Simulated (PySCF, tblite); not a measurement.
# CHN: changes of charge

What do calculations give for the changes of charge of CHN (`C#N`)?

Programs: tblite 0.8.0 and PySCF 2.14.0, with routines of our own; each step states its level. All values are computed. Atoms count from 0.

**Measured values to compare with.**

In solid argon at 5 K, infrared absorption places the bend of HCN at 720.9 ± 0.2 cm⁻¹, the C–N stretch of the isolated molecule at 2093.1 cm⁻¹ and the C–H stretch at 3305.5 ± 0.2 cm⁻¹ [3]. Gaseous HCN formed by 193 nm photolysis of methyl cyanoformate emits near 700 cm⁻¹ (bend), 1410 cm⁻¹ (bend overtone) and 3310 cm⁻¹ (C–H stretch), bands that emerge only after spectral reconstruction [1]. The two C–H positions agree within the 12 cm⁻¹ resolution of the emission spectra. The difference in the bend is no measure of the matrix shift, as the emission band lies at the edge of the detected range and the gas-phase fundamental is roughly 710 cm⁻¹. A harmonic calculation should place the C–H stretch roughly 130 cm⁻¹ above the observed fundamental. In circumstellar gas around V4334 Sgr, low-resolution absorption features at 14.03 and 14.14 µm are assigned to the 2ν₂–ν₂ hot band of H¹²CN and the Q branch of H¹³CN [2].

For HCN in a large excess of solid NH₃, isothermal infrared kinetics between 60 and 105 K give an Arrhenius activation energy of 2.7 ± 0.4 kJ/mol for the formation of NH₄⁺CN⁻, with a prefactor of only 0.016 s⁻¹ [4]. So small a prefactor suggests an effective energy for the ice, not the barrier of an elementary gas-phase step.

Sources

[1] "Predissociation of methyl cyanoformate: The HCN and HNC channels" (2016, arXiv:1606.06230)
[2] "The infrared view of dust and molecules around V4334 Sgr (Sakurai's Object): a 20-year retrospective" (2020, arXiv:2002.00907)
[3] "Cyanides, Isocyanides, and Hydrides of Zn, Cd and Hg from Metal Atom and HCN Reactions: Matrix Infrared Spectra and Electronic Structure Calculations" (2021, doi:10.1002/cphc.202100011)
[4] "The thermal reactivity of HCN and NH3 in interstellar ice analogues" (2012, arXiv:1210.7066)

The values used for the comparison:

From a printed reference work, monograph, for the gas of CHN: ionisation energy 13.6 eV (vertical).

NIST CCCBDB values in ase.data.cccbdb_ip reports, for the gas of CHN: ionisation energy 13.6 eV (adiabatic).

The runs below are set against these values where they give the same quantity.

### Step 1. The starting structure

3 atoms, charge 0, multiplicity 1; geometry from: start built from the parent or by distance geometry.

### Step 2. Relaxing the molecule with GFN2-xTB

The job: settings as JSON, then the geometry in Å.

```
{"job": {"kind": "relax", "xc": "GFN2-xTB", "basis": "xTB"}, "charge": 0, "multiplicity": 1}
C     -0.012400    -0.002900    -0.005300
N      1.116800     0.022400    -0.023000
H     -1.081400    -0.024600     0.003200
```

Started as:

```console
$ OMP_NUM_THREADS=1 python redox_run.py task.json out
```

One launch serves the whole session: the jobs run in the order shown.

Standard output:

```text
step      E/eV     max force
  0    -149.76696    1.444
  1    -149.71983    3.930
  2    -149.77313    0.131
  3    -149.77323    0.029
  4    -149.77325    0.018
  5    -149.77326    0.013
  6    -149.77327    0.012
  7    -149.77327    0.005
```

Along the way: (the energy doesn't fall at every step)

```tsv
step	energy from step 0 (eV)	largest force (eV/Å)
0	0.0000	1.4442
1	0.0471	3.9298
2	-0.0062	0.1307
3	-0.0063	0.0288
4	-0.0063	0.0183
5	-0.0063	0.0127
6	-0.0063	0.0122
7	-0.0063	0.0050
```

Close pairs (by a distance rule), those that changed most:

```tsv
bond	before (Å)	after (Å)	change (Å)
C0–H2	1.069	1.058	-0.011
C0–N1	1.130	1.138	+0.008
```

The final coordinates are the input of the step that follows.

### Step 3. Infrared spectrum with GFN2-xTB

The job: settings as JSON, then the geometry in Å.

```
{"job": {"kind": "ir", "xc": "GFN2-xTB", "basis": "xTB"}, "charge": 0, "multiplicity": 1}
C     -0.018772    -0.002262    -0.008037
N      1.118531     0.022113    -0.021687
H     -1.076797    -0.024927     0.004618
```

Standard output:

```text
mode    cm-1     km/mol
  1     776.5     10.30
  2     776.6     10.30
  3    2295.5     25.50
  4    3288.1      9.23
ZPE 42.687  H(298)-E 51.812  G(298)-E -8.127 kJ/mol  S 201.04 J/(mol K)
```

The strongest bands and the atoms that carry them (share of the mass-weighted mode):

```tsv
cm⁻¹	km/mol	atoms
776	10.3	H2 73 %, C0 23 %
777	10.3	H2 73 %, C0 23 %
2296	25.5	N1 47 %, C0 40 %, H2 13 %
3288	9.2	H2 83 %, C0 15 %
```

### Step 4. Relaxing the molecule at PBE0-D3(BJ)/ma-def2-SVP

The job: settings as JSON, then the geometry in Å.

```
{"job": {"xc": "PBE0", "basis": "ma-def2-SVP", "d3": "d3bj", "grid": 1, "kind": "geom"}, "charge": 0, "multiplicity": 1}
C     -0.018772    -0.002262    -0.008037
N      1.118531     0.022113    -0.021687
H     -1.076797    -0.024927     0.004618
```

Standard output:

```text
step   0  E = -93.24023591  max force = 0.042200
step   1  E = -93.24120864  max force = 0.002441
step   2  E = -93.24121190  max force = 0.000297
optimisation converged
```

It took 0.76 s on 1 thread of Arm Neoverse V2, shared host.

Along the way:

```tsv
step	energy from step 0 (eV)	largest force component (eV/Å)
0	0.0000	2.1700
1	-0.0265	0.1255
2	-0.0266	0.0153
```

Distances of close pairs at the start and the end, largest changes first:

```tsv
bond	before (Å)	after (Å)	change (Å)
C0–H2	1.058	1.080	+0.022
C0–N1	1.138	1.154	+0.016
```

The final coordinates are the input of the step that follows.

```tsv
at the end point	value
point group (found at 0.08 Å tolerance)	Cinfv
rotational constants (GHz, main isotopes)	44.288, 44.288
dipole moment (D)	3.08
```

### Step 5. Harmonic vibrations (CHN): PBE0-D3(BJ)/ma-def2-SVP

The job: settings as JSON, then the geometry in Å.

```
{"job": {"xc": "PBE0", "basis": "ma-def2-SVP", "d3": "d3bj", "grid": 2, "kind": "hessian"}, "charge": 0, "multiplicity": 1}
C     -0.017076    -0.002242    -0.008053
N      1.136377     0.023058    -0.022237
H     -1.096658    -0.025853     0.005181
```

Standard output:

```text
coarse grid: 2768 points
cycle   1  E = -93.1985650739  dE =  1.042e-01  |g| = 3.391e-01  |ddm| = 1.916e+00
cycle   2  E = -93.0713133709  dE =  1.273e-01  |g| = 8.237e-01  |ddm| = 9.746e-01
cycle   3  E = -93.2301736295  dE = -1.589e-01  |g| = 3.228e-02  |ddm| = 6.085e-01
cycle   4  E = -93.2304362887  dE = -2.627e-04  |g| = 1.259e-02  |ddm| = 4.201e-02
cycle   5  E = -93.2304765365  dE = -4.025e-05  |g| = 8.173e-04  |ddm| = 1.360e-02
cycle   6  E = -93.2304767298  dE = -1.933e-07  |g| = 1.786e-04  |ddm| = 9.691e-04
final grid: 27576 points
cycle   7  E = -93.2412176692  dE = -4.475e-06  |g| = 2.236e-03  |ddm| = 7.878e-03
cycle   8  E = -93.2412173374  dE =  3.318e-07  |g| = 2.701e-03  |ddm| = 4.437e-03
cycle   9  E = -93.2412187381  dE = -1.401e-06  |g| = 1.248e-03  |ddm| = 2.595e-03
cycle  10  E = -93.2412190895  dE = -3.513e-07  |g| = 2.358e-05  |ddm| = 8.990e-04
cycle  11  E = -93.2412190896  dE = -1.114e-10  |g| = 6.353e-06  |ddm| = 4.163e-05
cycle  12  E = -93.2412190896  dE = -8.669e-12  |g| = 6.351e-07  |ddm| = 7.876e-06
converged SCF energy = -93.2412190896

mode    cm-1
  1     759.9
  2     759.9
  3    2238.5
  4    3468.3
ZPE 43.224  H(298)-E 52.378  G(298)-E -7.675 kJ/mol  S 201.42 J/(mol K)
```

Run time: 2.5 s. Hardware: 1 thread of Arm Neoverse V2, shared host.

Zero-point energy 43.22 kJ/mol (xTB gave 42.69).

### Step 6. Single point (CHN): CAM-B3LYP-D3(BJ)/ma-def2-TZVP

Geometry: PBE0-D3(BJ)/ma-def2-SVP.

The job: settings as JSON, then the geometry in Å.

```
{"job": {"kind": "sp", "xc": "CAM-B3LYP", "basis": "ma-def2-TZVP", "d3": "d3bj", "grid": 2}, "charge": 0, "multiplicity": 1}
C     -0.017076    -0.002242    -0.008053
N      1.136377     0.023058    -0.022237
H     -1.096658    -0.025853     0.005181
```

Standard output:

```text
coarse grid: 2768 points
cycle   1  E = -93.3725335224  dE =  9.182e-02  |g| = 4.125e-01  |ddm| = 1.435e+00
cycle   2  E = -93.2847256004  dE =  8.781e-02  |g| = 7.931e-01  |ddm| = 7.201e-01
cycle   3  E = -93.4177797868  dE = -1.331e-01  |g| = 3.319e-02  |ddm| = 3.933e-01
cycle   4  E = -93.4180358135  dE = -2.560e-04  |g| = 1.015e-02  |ddm| = 3.569e-02
cycle   5  E = -93.4180594445  dE = -2.363e-05  |g| = 1.881e-03  |ddm| = 8.529e-03
cycle   6  E = -93.4180605936  dE = -1.149e-06  |g| = 3.910e-04  |ddm| = 2.777e-03
final grid: 27576 points
cycle   7  E = -93.4167132241  dE = -6.459e-06  |g| = 1.377e-03  |ddm| = 1.683e-02
cycle   8  E = -93.4167132829  dE = -5.889e-08  |g| = 1.346e-03  |ddm| = 1.528e-03
cycle   9  E = -93.4167135951  dE = -3.122e-07  |g| = 5.342e-04  |ddm| = 8.483e-04
cycle  10  E = -93.4167136519  dE = -5.680e-08  |g| = 1.079e-04  |ddm| = 2.852e-04
cycle  11  E = -93.4167136542  dE = -2.311e-09  |g| = 1.272e-05  |ddm| = 9.231e-05
converged SCF energy = -93.4167136542
```

It took 0.5 s on 1 thread of Arm Neoverse V2, shared host.

### Step 7. Single point (CHN+ (doublet)): CAM-B3LYP-D3(BJ)/ma-def2-TZVP

Geometry: PBE0-D3(BJ)/ma-def2-SVP, that of another charge or spin state.

The job: settings as JSON, then the geometry in Å.

```
{"job": {"kind": "sp", "xc": "CAM-B3LYP", "basis": "ma-def2-TZVP", "d3": "d3bj", "grid": 2}, "charge": 1, "multiplicity": 2}
C     -0.017076    -0.002242    -0.008053
N      1.136377     0.023058    -0.022237
H     -1.096658    -0.025853     0.005181
```

Standard output:

```text
final grid: 27576 points
cycle   1  E = -92.9145051591  dE = -1.562e-10  |g| = 6.554e-06  |ddm| = 1.511e-05
converged SCF energy = -92.9145051591
```

It took 2.4 s on 1 thread of Arm Neoverse V2, shared host.

### Step 8. Relaxing the molecule with GFN2-xTB

This step treats CHN+ (doublet), labelled `C#[N+]` (the label fixes atoms and charge, not where charge and spin sit).

The job: settings as JSON, then the geometry in Å.

```
{"job": {"kind": "relax", "xc": "GFN2-xTB", "basis": "xTB"}, "charge": 1, "multiplicity": 2}
C     -0.000800    -0.008400    -0.013300
N      1.125600     0.031700    -0.045300
H     -1.079200    -0.033500     0.008400
```

Standard output:

```text
step      E/eV     max force
  0    -132.25693    1.187
  1    -132.24339    2.853
  2    -132.26990    0.072
  3    -132.27003    0.028
  4    -132.27005    0.023
  5    -132.27008    0.019
  6    -132.27011    0.020
  7    -132.27012    0.009
```

Along the way: (the energy doesn't fall at every step)

```tsv
step	energy from step 0 (eV)	largest force (eV/Å)
0	0.0000	1.1874
1	0.0135	2.8532
2	-0.0130	0.0721
3	-0.0131	0.0278
4	-0.0131	0.0230
5	-0.0131	0.0188
6	-0.0132	0.0201
7	-0.0132	0.0090
```

Distances of close pairs at the start and the end, largest changes first:

```tsv
bond	before (Å)	after (Å)	change (Å)
C0–H2	1.079	1.110	+0.031
C0–N1	1.128	1.125	-0.003
```

The end geometry stands in the next job.

### Step 9. Infrared spectrum with GFN2-xTB

The job: settings as JSON, then the geometry in Å.

```
{"job": {"kind": "ir", "xc": "GFN2-xTB", "basis": "xTB"}, "charge": 1, "multiplicity": 2}
C      0.010307    -0.003575    -0.016580
N      1.134305     0.029721    -0.043963
H     -1.099007    -0.036259     0.010327
```

Standard output:

```text
mode    cm-1     km/mol
  1     623.3     82.79
  2     623.3     82.81
  3    2279.8    131.14
  4    2799.5    571.19
ZPE 37.837  H(298)-E 47.289  G(298)-E -16.538 kJ/mol  S 214.08 J/(mol K)
```

The strongest bands and the atoms that carry them (share of the mass-weighted mode):

```tsv
cm⁻¹	km/mol	atoms
623	82.8	H2 71 %, C0 24 %
623	82.8	H2 71 %, C0 24 %
2280	131.1	N1 40 %, H2 34 %, C0 26 %
2800	571.2	H2 62 %, C0 29 %
```

### Step 10. Geometry optimisation at PBE0-D3(BJ)/ma-def2-SVP

This step treats CHN+ (doublet), labelled `C#[N+]` (the label fixes atoms and charge, not where charge and spin sit).

The job: settings as JSON, then the geometry in Å.

```
{"job": {"xc": "PBE0", "basis": "ma-def2-SVP", "d3": "d3bj", "grid": 1, "kind": "geom"}, "charge": 1, "multiplicity": 2}
C      0.010307    -0.003575    -0.016580
N      1.134305     0.029721    -0.043963
H     -1.099007    -0.036259     0.010327
```

Standard output:

```text
step   0  E = -92.72709366  max force = 0.225162
step   1  E = -92.74355525  max force = 0.009928
step   2  E = -92.74365798  max force = 0.004999
step   3  E = -92.74367149  max force = 0.000777
step   4  E = -92.74367170  max force = 0.000042
optimisation converged
```

Wall time 1.5 s (1 thread of Arm Neoverse V2, shared host).

Step by step:

```tsv
step	energy from step 0 (eV)	largest force component (eV/Å)
0	0.0000	11.5783
1	-0.4479	0.5105
2	-0.4507	0.2571
3	-0.4511	0.0400
4	-0.4511	0.0022
```

Distances of close pairs at the start and the end, largest changes first:

```tsv
bond	before (Å)	after (Å)	change (Å)
C0–N1	1.125	1.212	+0.087
C0–H2	1.110	1.108	-0.002
```

The next job starts from the end point, and lists it.

```tsv
at the end point	value
point group (found at 0.08 Å tolerance)	Cinfv
rotational constants (GHz, main isotopes)	40.456, 40.456
⟨S²⟩	0.752
```

### Step 11. Harmonic vibrations (CHN+ (doublet), C#[N+]): PBE0-D3(BJ)/ma-def2-SVP

The job: settings as JSON, then the geometry in Å.

```
{"job": {"xc": "PBE0", "basis": "ma-def2-SVP", "d3": "d3bj", "grid": 2, "kind": "hessian"}, "charge": 1, "multiplicity": 2}
C     -0.019387    -0.004744    -0.015948
N      1.191242     0.031267    -0.045655
H     -1.126624    -0.037521     0.011181
```

Standard output:

```text
coarse grid: 2768 points
cycle   1  E = -92.6820825940  dE =  5.080e-01  |g| = 2.720e-01  |ddm| = 1.327e+00
cycle   2  E = -92.7029635406  dE = -2.088e-02  |g| = 2.430e-01  |ddm| = 5.154e-01
cycle   3  E = -92.7230587107  dE = -2.010e-02  |g| = 1.457e-01  |ddm| = 3.045e-01
cycle   4  E = -92.7327653584  dE = -9.707e-03  |g| = 1.409e-02  |ddm| = 1.227e-01
cycle   5  E = -92.7328745156  dE = -1.092e-04  |g| = 2.075e-03  |ddm| = 1.561e-02
cycle   6  E = -92.7328779480  dE = -3.432e-06  |g| = 3.964e-04  |ddm| = 2.846e-03
final grid: 27576 points
cycle   7  E = -92.7436772645  dE = -4.223e-06  |g| = 9.714e-04  |ddm| = 4.747e-03
cycle   8  E = -92.7436773885  dE = -1.240e-07  |g| = 1.094e-03  |ddm| = 2.068e-03
cycle   9  E = -92.7436778973  dE = -5.088e-07  |g| = 4.670e-04  |ddm| = 1.188e-03
cycle  10  E = -92.7436780356  dE = -1.383e-07  |g| = 1.234e-04  |ddm| = 4.380e-04
cycle  11  E = -92.7436781031  dE = -6.747e-08  |g| = 4.858e-05  |ddm| = 4.998e-04
cycle  12  E = -92.7436781161  dE = -1.299e-08  |g| = 1.258e-05  |ddm| = 2.924e-04
cycle  13  E = -92.7436781165  dE = -4.186e-10  |g| = 3.084e-06  |ddm| = 4.714e-05
cycle  14  E = -92.7436781165  dE = -5.107e-11  |g| = 2.016e-06  |ddm| = 1.445e-05
converged SCF energy = -92.7436781165

mode    cm-1
  1     297.7
  2     736.9
  3    1962.7
  4    3205.1
ZPE 37.099  H(298)-E 47.147  G(298)-E -18.082 kJ/mol  S 218.78 J/(mol K)
```

Run time: 4.8 s. Hardware: 1 thread of Arm Neoverse V2, shared host.

Zero-point energy 37.10 kJ/mol (xTB gave 37.84).

### Step 12. Single point (CHN): CAM-B3LYP-D3(BJ)/ma-def2-TZVP

Geometry: PBE0-D3(BJ)/ma-def2-SVP, that of another charge or spin state.

The job: settings as JSON, then the geometry in Å.

```
{"job": {"kind": "sp", "xc": "CAM-B3LYP", "basis": "ma-def2-TZVP", "d3": "d3bj", "grid": 2}, "charge": 0, "multiplicity": 1}
C     -0.019387    -0.004744    -0.015948
N      1.191242     0.031267    -0.045655
H     -1.126624    -0.037521     0.011181
```

Standard output:

```text
coarse grid: 2768 points
cycle   1  E = -93.3581267986  dE = -1.854e-02  |g| = 4.200e-01  |ddm| = 1.372e+00
cycle   2  E = -93.2307203022  dE =  1.274e-01  |g| = 9.023e-01  |ddm| = 7.283e-01
cycle   3  E = -93.4068765301  dE = -1.762e-01  |g| = 4.228e-02  |ddm| = 4.274e-01
cycle   4  E = -93.4073049418  dE = -4.284e-04  |g| = 6.080e-03  |ddm| = 3.997e-02
cycle   5  E = -93.4073159216  dE = -1.098e-05  |g| = 2.338e-03  |ddm| = 8.012e-03
cycle   6  E = -93.4073172827  dE = -1.361e-06  |g| = 5.323e-04  |ddm| = 2.417e-03
final grid: 27576 points
cycle   7  E = -93.4058179478  dE = -4.237e-06  |g| = 1.224e-03  |ddm| = 1.455e-02
cycle   8  E = -93.4058180867  dE = -1.389e-07  |g| = 8.860e-04  |ddm| = 1.387e-03
cycle   9  E = -93.4058182130  dE = -1.263e-07  |g| = 4.749e-04  |ddm| = 6.019e-04
cycle  10  E = -93.4058182579  dE = -4.491e-08  |g| = 8.119e-05  |ddm| = 2.412e-04
cycle  11  E = -93.4058182593  dE = -1.346e-09  |g| = 5.734e-06  |ddm| = 6.047e-05
converged SCF energy = -93.4058182593
```

Wall time 0.49 s (1 thread of Arm Neoverse V2, shared host).

### Step 13. Single point (CHN+ (doublet), C#[N+]): CAM-B3LYP-D3(BJ)/ma-def2-TZVP

Geometry: PBE0-D3(BJ)/ma-def2-SVP.

The job: settings as JSON, then the geometry in Å.

```
{"job": {"kind": "sp", "xc": "CAM-B3LYP", "basis": "ma-def2-TZVP", "d3": "d3bj", "grid": 2}, "charge": 1, "multiplicity": 2}
C     -0.019387    -0.004744    -0.015948
N      1.191242     0.031267    -0.045655
H     -1.126624    -0.037521     0.011181
```

Standard output:

```text
final grid: 27576 points
cycle   1  E = -92.8991887252  dE = -3.561e-02  |g| = 2.231e-01  |ddm| = 3.466e-01
cycle   2  E = -92.8882740903  dE =  1.091e-02  |g| = 2.667e-01  |ddm| = 2.800e-01
cycle   3  E = -92.9177029567  dE = -2.943e-02  |g| = 4.967e-02  |ddm| = 1.606e-01
cycle   4  E = -92.9187824938  dE = -1.080e-03  |g| = 2.601e-03  |ddm| = 2.679e-02
cycle   5  E = -92.9187910000  dE = -8.506e-06  |g| = 8.978e-04  |ddm| = 3.822e-03
cycle   6  E = -92.9187935863  dE = -2.586e-06  |g| = 4.736e-04  |ddm| = 1.776e-03
cycle   7  E = -92.9187945452  dE = -9.589e-07  |g| = 2.191e-04  |ddm| = 1.281e-03
cycle   8  E = -92.9187947855  dE = -2.403e-07  |g| = 9.496e-05  |ddm| = 7.179e-04
cycle   9  E = -92.9187948317  dE = -4.623e-08  |g| = 2.140e-05  |ddm| = 3.804e-04
cycle  10  E = -92.9187948333  dE = -1.601e-09  |g| = 6.213e-06  |ddm| = 6.766e-05
converged SCF energy = -92.9187948333
```

Run time: 1.1 s. Hardware: 1 thread of Arm Neoverse V2, shared host.

### Step 14. Single point (CHN− (doublet)): CAM-B3LYP-D3(BJ)/ma-def2-TZVP

Geometry: PBE0-D3(BJ)/ma-def2-SVP, that of another charge or spin state.

The job: settings as JSON, then the geometry in Å.

```
{"job": {"kind": "sp", "xc": "CAM-B3LYP", "basis": "ma-def2-TZVP", "d3": "d3bj", "grid": 2}, "charge": -1, "multiplicity": 2}
C     -0.017076    -0.002242    -0.008053
N      1.136377     0.023058    -0.022237
H     -1.096658    -0.025853     0.005181
```

Standard output:

```text
final grid: 27576 points
cycle   1  E = -93.3820022913  dE = -7.092e-04  |g| = 8.944e-02  |ddm| = 8.300e+00
cycle   2  E = -93.3738043839  dE =  8.198e-03  |g| = 1.695e-01  |ddm| = 4.363e-01
cycle   3  E = -93.3855710485  dE = -1.177e-02  |g| = 3.597e-03  |ddm| = 1.739e+00
cycle   4  E = -93.3855879804  dE = -1.693e-05  |g| = 1.372e-03  |ddm| = 7.148e-01
cycle   5  E = -93.3855938336  dE = -5.853e-06  |g| = 5.829e-04  |ddm| = 5.718e-01
cycle   6  E = -93.3855958949  dE = -2.061e-06  |g| = 2.223e-04  |ddm| = 4.094e-01
cycle   7  E = -93.3855968195  dE = -9.247e-07  |g| = 1.260e-04  |ddm| = 2.748e-01
cycle   8  E = -93.3855972707  dE = -4.512e-07  |g| = 3.628e-05  |ddm| = 2.808e-01
cycle   9  E = -93.3855973042  dE = -3.355e-08  |g| = 1.019e-05  |ddm| = 9.127e-02
cycle  10  E = -93.3855973051  dE = -8.661e-10  |g| = 5.802e-06  |ddm| = 1.261e-02
converged SCF energy = -93.3855973051
```

Wall time 1.1 s (1 thread of Arm Neoverse V2, shared host).

### Step 15. Geometry optimisation with GFN2-xTB

This step treats CHN− (doublet), labelled `[CH]=[N-]` (the label fixes atoms and charge, not where charge and spin sit).

The job: settings as JSON, then the geometry in Å.

```
{"job": {"kind": "relax", "xc": "GFN2-xTB", "basis": "xTB"}, "charge": -1, "multiplicity": 2}
C     -0.000800    -0.008400    -0.013300
N      1.125600     0.031700    -0.045300
H     -1.079200    -0.033500     0.008400
```

Standard output:

```text
step      E/eV     max force
  0    -150.46180   15.088
  1    -148.47697   21.393
  2    -150.72865    7.227
  3    -150.89532    9.654
  4    -151.18185    2.594
  5    -151.22347    0.765
  6    -151.22931    0.366
  7    -151.23033    0.229
  8    -151.23119    0.150
  9    -151.23190    0.265
 10    -151.34372    7.878
 11    -150.74339    9.816
 12    -151.39480    7.831
 13    -151.43684    7.894
 14    -151.65348    4.856
 15    -151.55550    5.893
 16    -151.74943    3.519
 17    -151.80164    4.916
 18    -151.89158    3.672
 19    -151.98219    2.226
 20    -152.02800    1.442
 21    -152.04693    0.388
 22    -152.04974    0.291
 23    -152.05030    0.042
 24    -152.05034    0.009
```

The steps of the relaxation: (the energy doesn't fall at every step)

```tsv
step	energy from step 0 (eV)	largest force (eV/Å)
0	0.0000	15.0879
1	1.9848	21.3932
2	-0.2668	7.2270
3	-0.4335	9.6541
4	-0.7200	2.5937
5	-0.7617	0.7650
6	-0.7675	0.3655
7	-0.7685	0.2290
8	-0.7694	0.1502
9	-0.7701	0.2650
10	-0.8819	7.8782
11	-0.2816	9.8155
12	-0.9330	7.8307
13	-0.9750	7.8940
14	-1.1917	4.8556
15	-1.0937	5.8928
16	-1.2876	3.5187
17	-1.3398	4.9163
18	-1.4298	3.6718
19	-1.5204	2.2260
20	-1.5662	1.4425
21	-1.5851	0.3878
22	-1.5879	0.2912
23	-1.5885	0.0420
24	-1.5885	0.0095
```

Distances of close pairs at the start and the end, largest changes first:

```tsv
bond	before (Å)	after (Å)	change (Å)
C0–H2	1.079	1.213	+0.134
C0–N1	1.128	1.223	+0.095
```

The final coordinates are the input of the step that follows.

### Step 16. Vibrational analysis with GFN2-xTB

The job: settings as JSON, then the geometry in Å.

```
{"job": {"kind": "ir", "xc": "GFN2-xTB", "basis": "xTB"}, "charge": -1, "multiplicity": 2}
C     -0.160701    -0.287426     0.173695
N      1.061469    -0.263918     0.152395
H     -0.855163     0.541232    -0.376305
```

Standard output:

```text
mode    cm-1     km/mol
  1    1063.7     46.99
  2    1306.0   1451.51
  3    1930.0     22.26
ZPE 25.718  H(298)-E 35.740  G(298)-E -31.203 kJ/mol  S 224.53 J/(mol K)
```

The strongest bands and the atoms that carry them (share of the mass-weighted mode):

```tsv
cm⁻¹	km/mol	atoms
1064	47.0	H2 76 %, C0 16 %
1306	1451.5	H2 76 %, C0 19 %
1930	22.3	N1 41 %, C0 40 %, H2 19 %
```

(Continued in part 2 of 4.)
